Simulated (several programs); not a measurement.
# SrCl2 (Fm-3m) from semi-empirical methods to plane-wave DFT

Measured values to be reproduced:
- volume: 28.46 Å³ an atom (from the lattice constants; cubic a; a printed reference work on crystal structures of oxides and slag components)

SrCl2 (started from an entry of an open crystallographic database), relaxed with r2SCAN in the unnamed code, was computed with several methods. It is cubic, Fm-3m (No. 225); a = 6.995 Å in the conventional setting, 28.53 Å³ an atom. Around Sr lie 8 Cl at 3.03 Å; around Cl lie 4 Sr at 3.03 Å. No spin polarisation and no zero-point or thermal motion.

```
Sr Cl
1.0
     0.00000    3.49765    3.49765
     3.49765    0.00000    3.49765
     3.49765    3.49765    0.00000
Sr Cl
1 2
Direct
  0.00000 0.00000 0.00000
  0.25000 0.25000 0.25000
  0.75000 0.75000 0.75000
```

Gaps and times are for a single point on this cell; volume and bulk modulus come from each method's own relaxation or energy curve at fixed shape. Times are rough, from shared hosts (Arm Neoverse V1; Arm Neoverse V2; NVIDIA H100 80GB HBM3). PM6 (MOPAC), PM7 (MOPAC), GFN1-xTB (tblite), GFN2-xTB (tblite) treat a cluster of cells at its zone centre, which samples few k points: where these miss a band edge, the gap comes out too large for that reason alone. Gaps from k meshes are read at a limited set of points (mesh, symmetry points, PBE's band edges), so each method's own least gap may be somewhat smaller. xTB and the PM methods were fitted mostly to molecules, and can miss a solid's gap by electronvolts. Minimal bases can be far off for gaps. Times of the plane-wave ladder aren't listed, since it ran on unlike processors and cards. GLLB-SC's gap includes the derivative discontinuity. G0W0 is at finite bands, cutoff and mesh. d marks a direct gap, i an indirect one (no mark: not told apart), a dash a value that wasn't computed or didn't pass its checks.

```json
{"method": "PBEsol", "kind": "semilocal", "gap (eV)": "–", "own volume (Å³/atom)": "27.46", "bulk modulus (GPa)": "–", "atoms computed": "3", "processor time": "–"}
{"method": "light PBE (260 eV and a coarse mesh)", "kind": "light plane-wave", "gap (eV)": "5.30 i", "own volume (Å³/atom)": "–", "bulk modulus (GPa)": "–", "atoms computed": "3", "processor time": "0.67 s"}
{"method": "LDA", "kind": "semilocal", "gap (eV)": "4.85 i", "own volume (Å³/atom)": "26.18", "bulk modulus (GPa)": "–", "atoms computed": "3", "processor time": "–"}
{"method": "PBE", "kind": "semilocal", "gap (eV)": "5.31 i", "own volume (Å³/atom)": "29.06", "bulk modulus (GPa)": "34", "atoms computed": "3", "processor time": "–"}
{"method": "PBE/SZV (CP2K)", "kind": "small basis", "gap (eV)": "3.93 i", "own volume (Å³/atom)": "–", "bulk modulus (GPa)": "–", "atoms computed": "3", "processor time": "–"}
{"method": "r2SCAN", "kind": "semilocal", "gap (eV)": "5.94 i", "own volume (Å³/atom)": "28.53", "bulk modulus (GPa)": "38", "atoms computed": "3", "processor time": "–"}
{"method": "GFN2-xTB (tblite)", "kind": "tight binding", "gap (eV)": "3.39", "own volume (Å³/atom)": "–", "bulk modulus (GPa)": "–", "atoms computed": "cluster", "processor time": "–"}
{"method": "PBE/single zeta (GPAW)", "kind": "small basis", "gap (eV)": "5.21 i", "own volume (Å³/atom)": "–", "bulk modulus (GPa)": "–", "atoms computed": "3", "processor time": "–"}
{"method": "PBE/DZVP (CP2K)", "kind": "small basis", "gap (eV)": "5.25 i", "own volume (Å³/atom)": "29.40", "bulk modulus (GPa)": "34", "atoms computed": "3", "processor time": "–"}
{"method": "GFN1-xTB (tblite)", "kind": "tight binding", "gap (eV)": "4.69", "own volume (Å³/atom)": "–", "bulk modulus (GPa)": "–", "atoms computed": "cluster", "processor time": "–"}
{"method": "PBE+SOC", "kind": "semilocal", "gap (eV)": "5.31 i", "own volume (Å³/atom)": "–", "bulk modulus (GPa)": "–", "atoms computed": "3", "processor time": "–"}
{"method": "PM6 (MOPAC)", "kind": "semi-empirical", "gap (eV)": "8.56", "own volume (Å³/atom)": "–", "bulk modulus (GPa)": "–", "atoms computed": "cluster", "processor time": "–"}
{"method": "PM7 (MOPAC)", "kind": "semi-empirical", "gap (eV)": "10.78", "own volume (Å³/atom)": "–", "bulk modulus (GPa)": "–", "atoms computed": "cluster", "processor time": "–"}
{"method": "GLLB-SC (GPAW)", "kind": "model potential", "gap (eV)": "9.29", "own volume (Å³/atom)": "–", "bulk modulus (GPa)": "–", "atoms computed": "3", "processor time": "–"}
{"method": "HSE06", "kind": "hybrid", "gap (eV)": "6.59 i", "own volume (Å³/atom)": "28.67", "bulk modulus (GPa)": "–", "atoms computed": "3", "processor time": "–"}
{"method": "PBE0", "kind": "hybrid", "gap (eV)": "7.32 i", "own volume (Å³/atom)": "–", "bulk modulus (GPa)": "–", "atoms computed": "3", "processor time": "–"}
{"method": "G0W0@r2SCAN (180 eV screening cutoff)", "kind": "many-body", "gap (eV)": "7.84", "own volume (Å³/atom)": "–", "bulk modulus (GPa)": "–", "atoms computed": "3", "processor time": "–"}
{"method": "Hartree-Fock", "kind": "exact exchange", "gap (eV)": "13.46 i", "own volume (Å³/atom)": "–", "bulk modulus (GPa)": "–", "atoms computed": "3", "processor time": "–"}
{"method": "G0W0@PBE (260 eV screening cutoff)", "kind": "many-body", "gap (eV)": "7.58", "own volume (Å³/atom)": "–", "bulk modulus (GPa)": "–", "atoms computed": "3", "processor time": "–"}
{"method": "r2SCANh", "kind": "hybrid", "gap (eV)": "6.61 i", "own volume (Å³/atom)": "–", "bulk modulus (GPa)": "–", "atoms computed": "3", "processor time": "–"}
{"method": "DDH-PBE0", "kind": "hybrid", "gap (eV)": "8.09 i", "own volume (Å³/atom)": "–", "bulk modulus (GPa)": "–", "atoms computed": "3", "processor time": "–"}
{"method": "G0W0@PBE0 (180 eV screening cutoff)", "kind": "many-body", "gap (eV)": "8.32", "own volume (Å³/atom)": "–", "bulk modulus (GPa)": "–", "atoms computed": "3", "processor time": "–"}
{"method": "G0W0@HSE06 (180 eV screening cutoff)", "kind": "many-body", "gap (eV)": "8.11", "own volume (Å³/atom)": "–", "bulk modulus (GPa)": "–", "atoms computed": "3", "processor time": "–"}
{"method": "G0W0@LDA (140 eV screening cutoff)", "kind": "many-body", "gap (eV)": "7.31", "own volume (Å³/atom)": "–", "bulk modulus (GPa)": "–", "atoms computed": "3", "processor time": "–"}
{"method": "HSE06+SOC", "kind": "hybrid", "gap (eV)": "6.59 i", "own volume (Å³/atom)": "–", "bulk modulus (GPa)": "–", "atoms computed": "3", "processor time": "–"}
```

Against HSE06 (6.59 eV) and with closed or daggered gaps left aside, the nearest gap at the points sampled is that of HSE06+SOC (0.00 eV) and the farthest that of Hartree-Fock (+6.87 eV). HSE06 is only a yardstick of convenience: for gaps this wide it usually falls short of measured ones, so a larger value can be the better one.

Volumes against r2SCAN's: PBEsol -3.7 %, LDA -8.2 %, PBE +1.9 %, PBE/DZVP (CP2K) +3.1 %, HSE06 +0.5 %.

Comparison with experiment:
- Volume, measured 28.46 Å³ an atom: PBEsol -3.5 %, LDA -8.0 %, PBE +2.1 %, r2SCAN +0.2 %, PBE/DZVP (CP2K) +3.3 %, HSE06 +0.7 %.
The calculations are for a static lattice; samples hold vibrations, temperature and, in optical gaps, excitons. A measured value is shown where most reports agree with it, and only for the quantities listed.

Only the rows marked +SOC include spin-orbit coupling.
